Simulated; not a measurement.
# S on an As site in GaAs

A defect calculation: S on an As site in GaAs, supercell of 32 sites, in the charges +1, 0.

Method: DFT PBEsol, scalar-relativistic, plane waves, PAW.

**What was measured.**

A printed reference work, textbook reports, for a bulk crystal of GaAs at 298 K: lattice constant a 5.65325 ± 0.00002 Å.

The results are compared with them further down.

## Step 1: The starting structure

Symmetry: F-43m, No. 216, cubic system. Conventional cell: a = 5.750 Å, b = 5.750 Å, c = 5.750 Å, α = 90.00°, β = 90.00°, γ = 90.00°. Ga (site symmetry -43m) is surrounded by 4 As at 2.49 Å. As (site symmetry -43m) is surrounded by 4 Ga at 2.49 Å.

Coordinates:

```
CELL_PARAMETERS angstrom
0.00000 2.87509 2.87509
2.87509 0.00000 2.87509
2.87509 2.87509 0.00000
ATOMIC_POSITIONS crystal
Ga 0.00000 0.00000 0.00000
As 0.75000 0.75000 0.75000
```

The structure comes from the Materials Project (structure only).

## Step 2: A first look at the start

input.yaml reads:

```yaml
crystal:
  lattice:
    - [0.0, 2.87509105, 2.87509105]
    - [2.87509105, 0.0, 2.87509105]
    - [2.87509105, 2.87509105, 0.0]
  atoms:
    - { symbol: Ga, position: [0.0, 0.0, 0.0] }
    - { symbol: As, position: [0.75, 0.75, 0.75] }
basis:
  ecutwfc: 420
kpoints:
  mp_grid: { grid: [6, 6, 6] }
hamiltonian:
  xc: pbesol
scf:
  occupations: { method: gaussian, width: 0.1 }
output:
  forces: true
  stress: true
  eigenvalues: true
```

On the command line:

```bash
> dft run input.yaml --threads 4 --pin off --max-ram 8192MiB --backend cpu --events-out ev --progress --plain --runs-dir out
```

Log, shortened:

```text
[...]
SCF converged after 6 iterations
Free energy (F): -8556.811889 eV
[...]
E sigma→0 (E₀):  -8556.811515 eV
Entropy (-TS):   -0.000749 eV (-0.375 meV/atom)
Fermi energy:    7.456700 eV
[...]
--- Forces (eV/Å), atoms counted from 1 ---
  atom   1  Ga    -0.00000000     0.00000000     0.00000000
  atom   2  As     0.00000000    -0.00000000     0.00000000
[...]
--- Stress (GPa, compression-positive) ---
       -2.905627      -0.000000      -0.000000
        0.000000      -2.905627       0.000000
       -0.000000       0.000000      -2.905627
  P = ⅓ Tr σ = -2.9056 GPa (-29.056 kbar)
--- Band table (eV; the first three rows and the last of 16) ---
  k-point 0: bands = ["-27.7195", "-27.7195", "-27.7195", "-27.7113", "-27.7113", "-7.3240", "-7.3240", "-7.3240", "-7.2566", "-7.2566", "-5.0118", "7.3879", "7.3879", "7.3879", "7.4574", "11.0660", "11.0660", "11.0660"]
[...]
```

Wall time 0.58 s (4 threads of Arm Neoverse V2, shared host); peak memory 0.32 GiB.

The probe gives pressure -2.9 GPa, largest force 0.00 eV/Å, gap on this mesh 0.07 eV. By this gap the next run takes a mesh of 10×10×10 and a smearing of 0.01 eV.

## Step 3: Relaxing cell and atoms

input.yaml, as its differences from that of step 2:

```diff
@@ -11,3 +11,3 @@
 kpoints:
-  mp_grid: { grid: [6, 6, 6] }
+  mp_grid: { grid: [10, 10, 10] }
 hamiltonian:
@@ -15,3 +15,3 @@
 scf:
-  occupations: { method: gaussian, width: 0.1 }
+  occupations: { method: gaussian, width: 0.01 }
 output:
@@ -20 +20,6 @@
   eigenvalues: true
+relax:
+  adjacent_minimum: "off"
+  f_tol: 0.005
+  max_steps: 80
+  cell: { stress_tol: 0.05 }
```

On the command line:

```bash
> dft run input.yaml --threads 4 --pin off --max-ram 8192MiB --backend cpu --events-out ev --progress --plain --runs-dir out
```

Log:

```text
Warning: RAYON_NUM_THREADS=4 ignored (pool sized by the plan → 4); use --threads N
Engine: dft, aarch64-unknown-linux-gnu
Pseudopotentials: kind: paw
Pseudopotential: Ga, paw, valence charge 13, recommended cutoff 420 eV (normal), Ga.paw
Pseudopotential: As, paw, valence charge 15, recommended cutoff 420 eV (normal), As.paw
Functional definition: PBEsol
  exchange = pbesol_x
  correlation = pbesol_c
Crystal: 2 atoms, lattice volume = 47.532 Å³
Basis set: ecut = 420 eV, 941 PW (Γ), exchange–correlation on 60×60×60 points (8 copies of the dense FFT grid, shifted against one another)
Bands: 18, of which v1, the nominal top of the filled ones, is band 14 counted from 1 (13 counted from 0)
Symmetry: 24 space group operations
Space group: F-43m (ITA 216), of the structure as read, at distance tolerance 3.6e-5 Å
k-points: 47 of 1000 (time reversal used)
Non-local potential: Ga, projectors of the file, l = 0: 2, l = 1: 2, l = 2: 3, l = 3: 1
Non-local potential: As, projectors of the file, l = 0: 2, l = 1: 2, l = 2: 3, l = 3: 1
PAW form: soft (Blöchl's): semilocal exchange-correlation on the pseudo side does not see the compensation charge
PAW frozen core: Ga, regenerated for the run's functional, and the local potential with it (the file was generated under x = pbe(κ = 0.804, μ = 0.2195149727645171), c = pbe(β = 0.06672455060314922))
PAW frozen core: As, regenerated for the run's functional, and the local potential with it (the file was generated under x = pbe(κ = 0.804, μ = 0.2195149727645171), c = pbe(β = 0.06672455060314922))
PAW one-centre angular grid: Ga, 590 points (default); XC on 64 Gauss nodes
PAW one-centre angular grid: As, 590 points (default); XC on 64 Gauss nodes
Initial density: superposition of atomic densities (neutral atoms: chi_scale 0, normalization atom), corrected by the library's trained network
Initial wavefunctions: pseudopotential atomic-orbital guess
Functional: x = pbesol(κ = 0.804, μ = 0.12345679012345678), c = pbesol(β = 0.046)
SCF iter   1: F=—  HF=-8556.840424 eV  |F-HF|=—  |Δ(HF+E_count)|=         —  Δρ=3.40e-3  dr2=9.11e-3  ethr=1.77e-3  ⟨swp⟩=6.0  Hψ=3938  notcnv=0
preconditioner: auto → none  [insulator: Δε(μ)=0.058 eV  Ē_g=15.163 eV  σ=0.010 eV  W_gap=1.00  n_scr=14 (ndim 8)  ℏωp=22.9 eV  f_vac=0.105  D(μ)=0.00/eV (n_scr^D=0)  ε∞_Penn≈3.3]
SCF iter   2: F=—  HF=-8556.837268 eV  |F-HF|=—  |Δ(HF+E_count)|=   3.16e-3  Δρ=1.15e-3  dr2=6.42e-4  ethr=3.25e-5  ⟨swp⟩=2.3  Hψ=1638  notcnv=0
SCF iter   3: F=—  HF=-8556.837310 eV  |F-HF|=—  |Δ(HF+E_count)|=   4.17e-5  Δρ=4.42e-4  dr2=1.04e-4  ethr=2.29e-6  ⟨swp⟩=2.0  Hψ=1469  notcnv=0
SCF iter   4: F=—  HF=-8556.837318 eV  |F-HF|=—  |Δ(HF+E_count)|=   7.45e-6  Δρ=2.07e-4  dr2=1.31e-5  ethr=3.72e-7  ⟨swp⟩=2.0  Hψ=1446  notcnv=0
SCF iter   5: F=—  HF=-8556.837326 eV  |F-HF|=—  |Δ(HF+E_count)|=   8.68e-6  Δρ=3.98e-5  dr2=4.46e-7  ethr=4.69e-8  ⟨swp⟩=2.0  Hψ=1269  notcnv=0
SCF iter   6: F=-8556.837327 eV  HF=-8556.837327 eV  |F-HF|=4.37e-9  |Δ(HF+E_count)|=   4.45e-7  Δρ=4.38e-6  dr2=6.05e-9  ethr=3.57e-10  ⟨swp⟩=5.1  Hψ=3657  notcnv=0
SCF 1 converged in 6 iterations: F = -8556.837327 eV  dr2 = 6.05e-9
relax step   1: F+E_penalty+E_count = -8556.83732673 eV  Δ(F+E_penalty+E_count) = +0.000e0 eV  max|allowed force component| = 9.368e-17 eV/Å  Δτ_max = 0.0000 Å  P = -2.971 GPa  Ω = 47.532 Å³  (6 SCF iters, dr2 threshold 1.00e-7 eV, accepted)
[... 12 lines left out ...]
relax step   2: F+E_penalty+E_count = -8556.85884783 eV  Δ(F+E_penalty+E_count) = -2.152e-2 eV  max|allowed force component| = 2.707e-17 eV/Å  Δτ_max = 0.0000 Å  P = -0.439 GPa  Ω = 45.600 Å³  energy of the carried Pulay correction = +3.478e-4 eV  (5 SCF iters, dr2 threshold 2.00e-7 eV, accepted)
[... 20 lines left out ...]
relax step   4: F+E_penalty+E_count = -8556.85891084 eV  Δ(F+E_penalty+E_count) = +3.950e-4 eV  max|allowed force component| = 3.296e-17 eV/Å  Δτ_max = 0.0000 Å  P = +0.040 GPa  Ω = 45.281 Å³  stress off target by 4.04e-2 GPa  SCF on the basis re-selected at this cell (its energy is not comparable with the rows above)  (6 SCF iters)
[... 1 line left out ...]
SCF converged after 6 iterations
Free energy (F): -8556.858911 eV
Harris-Foulkes:  -8556.858911 eV  (|F-HF|=0.00e0)
Internal energy: -8556.858911 eV  (E = F + TS)
E sigma→0 (E₀):  -8556.858911 eV
Fermi energy:    8.231645 eV
--- Per-component energies (eV) ---
  E_band       = -316.977091
  E_kinetic    = 219.360311
  E_local      = -3922.110595  (includes V_loc(G=0)·N_el)
  E_nonlocal   = -242.304892
  E_hartree    = 1973.019011
  E_xc         = -147.231758
  E_vxc        = -137.416392  (∫ρ·V_xc dr)
  E_paw        = -3742.720979  (= ΣΔE_a)
  E_vpaw       = -180.543370  (= ΣTr[D̂ρ^β])
  E_aug_tail   = -0.000137  (compensation charges beyond the density's cutoff)
  E_ewald      = -2696.699279
  E_core_change = 1.829407  (= ΣΔE_core)
  E_smearing   = -0.000000  (= −TS)
  E_closure    = -0.000000  (closes the sum)
  Σ components = -8556.858911   (vs F -8556.858911, Δ=0.00e0)
--- Forces (eV/Å), atoms counted from 1 ---
  atom   1  Ga    -0.00000000    -0.00000000     0.00000000
  atom   2  As     0.00000000     0.00000000    -0.00000000
  max |Σ_I F_I| component: 6.36e-17 eV/Å
--- Stress (GPa, compression-positive) ---
        0.040418      -0.000000       0.000000
       -0.000000       0.040418       0.000000
       -0.000000       0.000000       0.040418
  P = ⅓ Tr σ = 0.0404 GPa (0.404 kbar)
--- Band table (eV; the first three rows and the last of 47) ---
  k-point 0: bands = ["-27.1484", "-27.1484", "-27.1484", "-27.1385", "-27.1385", "-6.7601", "-6.7601", "-6.7601", "-6.6813", "-6.6813", "-4.7173", "8.0189", "8.0189", "8.0189", "8.4441", "11.7192", "11.7192", "11.7192"]
  k-point 1: bands = ["-27.1483", "-27.1483", "-27.1483", "-27.1384", "-27.1384", "-6.7692", "-6.7577", "-6.7577", "-6.6814", "-6.6814", "-4.5996", "6.4793", "7.8595", "7.8595", "9.4331", "11.9532", "11.9552", "11.9552"]
  k-point 2: bands = ["-27.1483", "-27.1481", "-27.1481", "-27.1384", "-27.1384", "-6.7913", "-6.7520", "-6.7520", "-6.6814", "-6.6814", "-4.2618", "4.6975", "7.5164", "7.5164", "9.5338", "12.4144", "12.4144", "13.0993"]
  k-point 46: bands = ["-27.1483", "-27.1474", "-27.1466", "-27.1386", "-27.1378", "-6.8615", "-6.7268", "-6.7156", "-6.6938", "-6.6764", "-2.1634", "1.3618", "4.5348", "4.7075", "11.8493", "12.0085", "14.2507", "14.6381"]
--- Relaxed structure (3 steps of the walk, 3 accepted, 1 SCFs on fresh bases) ---
  F+E_penalty+E_count = -8556.85891084 eV   max|allowed force component| = 3.296e-17 eV/Å   (the final SCF, on the basis selected at the relaxed cell)
  cell:  # Å, volume = 45.2812 Å³
    - [-7.388289447698606e-34, 2.8289764091312137, 2.8289764091312137]
    - [2.8289764091312137, 5.5794323760206705e-33, 2.8289764091312137]
    - [2.8289764091312137, 2.8289764091312137, 5.299186914211414e-33]
  atoms:
    - { symbol: Ga, position: [7.912809393662236e-34, -8.052365114890847e-34, -7.1312973547820155e-34] }
    - { symbol: As, position: [0.7500000000000001, 0.7500000000000001, 0.7500000000000001] }
```

Run time: 4.7 s. Hardware: 4 threads of Arm Neoverse V2, shared host; peak memory 0.39 GiB.

The steps of the relaxation:

```csv
step,energy from step 1 (eV/cell),largest force component (eV/Å),pressure (GPa),volume (Å³)
1,0.0000,0.0000,-2.97,47.53
2,-0.0215,0.0000,-0.44,45.60
3,-0.0220,0.0000,0.04,45.28
4,-0.0216,0.0000,0.04,45.28
```

Step 1 is the start. Step 4 repeats the geometry before it on a plane-wave basis chosen anew for that cell, so its energy need not be comparable with the rows above.

Lengths and angles in the start's conventional setting:

|  | before | after | change |
| --- | --- | --- | --- |
| a (Å) | 5.750 | 5.658 | -1.6 % |
| b (Å) | 5.750 | 5.658 | -1.6 % |
| c (Å) | 5.750 | 5.658 | -1.6 % |
| volume (Å³/atom) | 23.77 | 22.64 | -4.7 % |
| shortest distance (Å) | 2.490 | 2.450 | -1.6 % |
| space group (0.01 Å) | F-43m | F-43m | same |

Forces and stress were held to the start's 24 operations: a distortion of lower symmetry was not tested.

## Step 4: Variant: starting moments, ecutwfc 700 eV, mixing.algorithm msr1, mixing.beta 0.05, mixing.ndim 4, spin_polarized true

input.yaml reads:

```yaml
crystal:
  lattice:
    - [0.0, 2.87509105, 2.87509105]
    - [2.87509105, 0.0, 2.87509105]
    - [2.87509105, 2.87509105, 0.0]
  atoms:
    - { symbol: Ga, position: [0.0, 0.0, 0.0], spin: 4.0 }
    - { symbol: As, position: [0.75, 0.75, 0.75], spin: -1.0 }
basis:
  ecutwfc: "700 eV"
kpoints:
  mp_grid: { grid: [10, 10, 10] }
hamiltonian:
  xc: pbesol
scf:
  occupations: { method: gaussian, width: 0.01 }
  mixing: { algorithm: msr1, beta: 0.05, ndim: 4 }
output:
  forces: true
  eigenvalues: true
  stress: true
relax:
  adjacent_minimum: "off"
  f_tol: 0.005
  max_steps: 80
  cell: { stress_tol: 0.05 }
magnetization:
  spin_polarized: true
```

On the command line:

```bash
> dft run input.yaml --threads 4 --pin off --max-ram 8192MiB --backend cpu --events-out ev --progress --plain --runs-dir out
```

Log, shortened:

```text
Warning: RAYON_NUM_THREADS=4 ignored (pool sized by the plan → 4); use --threads N
[...]
[... 4 set-up lines as earlier in the session ...]
[...]
Crystal: 2 atoms, lattice volume = 47.532 Å³
Basis set: ecut = 700 eV, 1989 PW (Γ), exchange–correlation on 72×72×72 points (8 copies of the dense FFT grid, shifted against one another)
[...]
WARN: the starting moments were not kept: the SCF closed with an absolute magnetisation of 1.0e-6 μB, where they sum to 5 μB in size (2 sites). That is at most 0.1 of that sum. Measured as dr2_m measures the in/out step, that magnetisation stands 1.1e-13 eV from none, at or under the [...]
--- Band table (eV; the first three rows and the last of 94) ---
[... band rows left out ...]
[...]
--- Relaxed structure (3 steps of the walk, 3 accepted, 1 SCFs on fresh bases) ---
  F+E_penalty+E_count = -8556.86109906 eV   max|allowed force component| = 1.764e-17 eV/Å   (the final SCF, on the basis selected at the relaxed cell)
  cell:  # Å, volume = 45.2818 Å³
    - [-1.2738430082239153e-35, 2.8289879927156734, 2.8289879927156734]
    - [2.8289879927156734, 4.064355348114372e-33, 2.8289879927156734]
    - [2.8289879927156734, 2.8289879927156734, 5.1972794735535025e-33]
  atoms:
    - { symbol: Ga, position: [7.061519494167709e-34, -6.866141484447655e-34, -7.759298100310765e-34] }
    - { symbol: As, position: [0.75, 0.75, 0.75] }
```

Run time: 33 s. Hardware: 4 threads of Arm Neoverse V2, shared host; peak memory 0.57 GiB.

| run | ending | energy change | pressure (GPa) | gap (eV) | force (eV/Å) | cycles | time |
| --- | --- | --- | --- | --- | --- | --- | --- |
| step 3 | converged | 0 | 0.0 | 0.43 | 0.00 | - | 4.7 s |
| variant | converged | -1.1 meV/atom | 0.0 | 0.43 | 0.00 | - | 33 s |

Changing the spin polarisation, cutoff and mixing moves the energy by -1.1 meV/atom. Cost: 33 s against 4.7 s.

## Step 5: Seeking the band edges of the host

input.yaml reads:

```yaml
crystal:
  lattice:
    - [0.0, 2.8289764091, 2.8289764091]
    - [2.8289764091, 0.0, 2.8289764091]
    - [2.8289764091, 2.8289764091, 0.0]
  atoms:
    - { symbol: Ga, position: [0.0, 0.0, 0.0] }
    - { symbol: As, position: [0.75, 0.75, 0.75] }
basis:
  ecutwfc: 420
  xc_grid: 2
kpoints:
  mp_grid: { grid: [10, 10, 10] }
  band_path: { path: [VBM, CBM], npoints: 2 }
hamiltonian:
  xc: pbesol
scf:
  occupations: { method: gaussian, width: 0.02 }
output:
  forces: true
  stress: true
  eigenvalues: true
```

On the command line:

```bash
> dft run input.yaml --threads 4 --pin off --max-ram 8192MiB --backend cpu --events-out ev --progress --plain --runs-dir out
```

Log, shortened:

```text
[...]
SCF converged after 6 iterations
Free energy (F): -8556.858911 eV
[...]
E sigma→0 (E₀):  -8556.858911 eV
Fermi energy:    8.232068 eV
[...]
--- Forces (eV/Å), atoms counted from 1 ---
  atom   1  Ga    -0.00000000     0.00000000     0.00000000
  atom   2  As     0.00000000    -0.00000000     0.00000000
[...]
--- Stress (GPa, compression-positive) ---
        0.040338       0.000000      -0.000000
       -0.000000       0.040338       0.000000
       -0.000000       0.000000       0.040338
  P = ⅓ Tr σ = 0.0403 GPa (0.403 kbar)
--- Band table (eV; the first three rows and the last of 47) ---
  k-point 0: bands = ["-27.1482", "-27.1482", "-27.1482", "-27.1383", "-27.1383", "-6.7599", "-6.7599", "-6.7599", "-6.6811", "-6.6811", "-4.7172", "8.0189", "8.0189", "8.0189", "8.4442", "11.7193", "11.7193", "11.7193"]
[...]
```

Wall time 2 s (4 threads of Arm Neoverse V2, shared host); peak memory 0.36 GiB.

Valence top (0.000, 0.000, 0.000), conduction bottom (0.000, 0.000, 0.000) in fractional k; the gap is 0.425 eV.

[end of part 1 of 3]
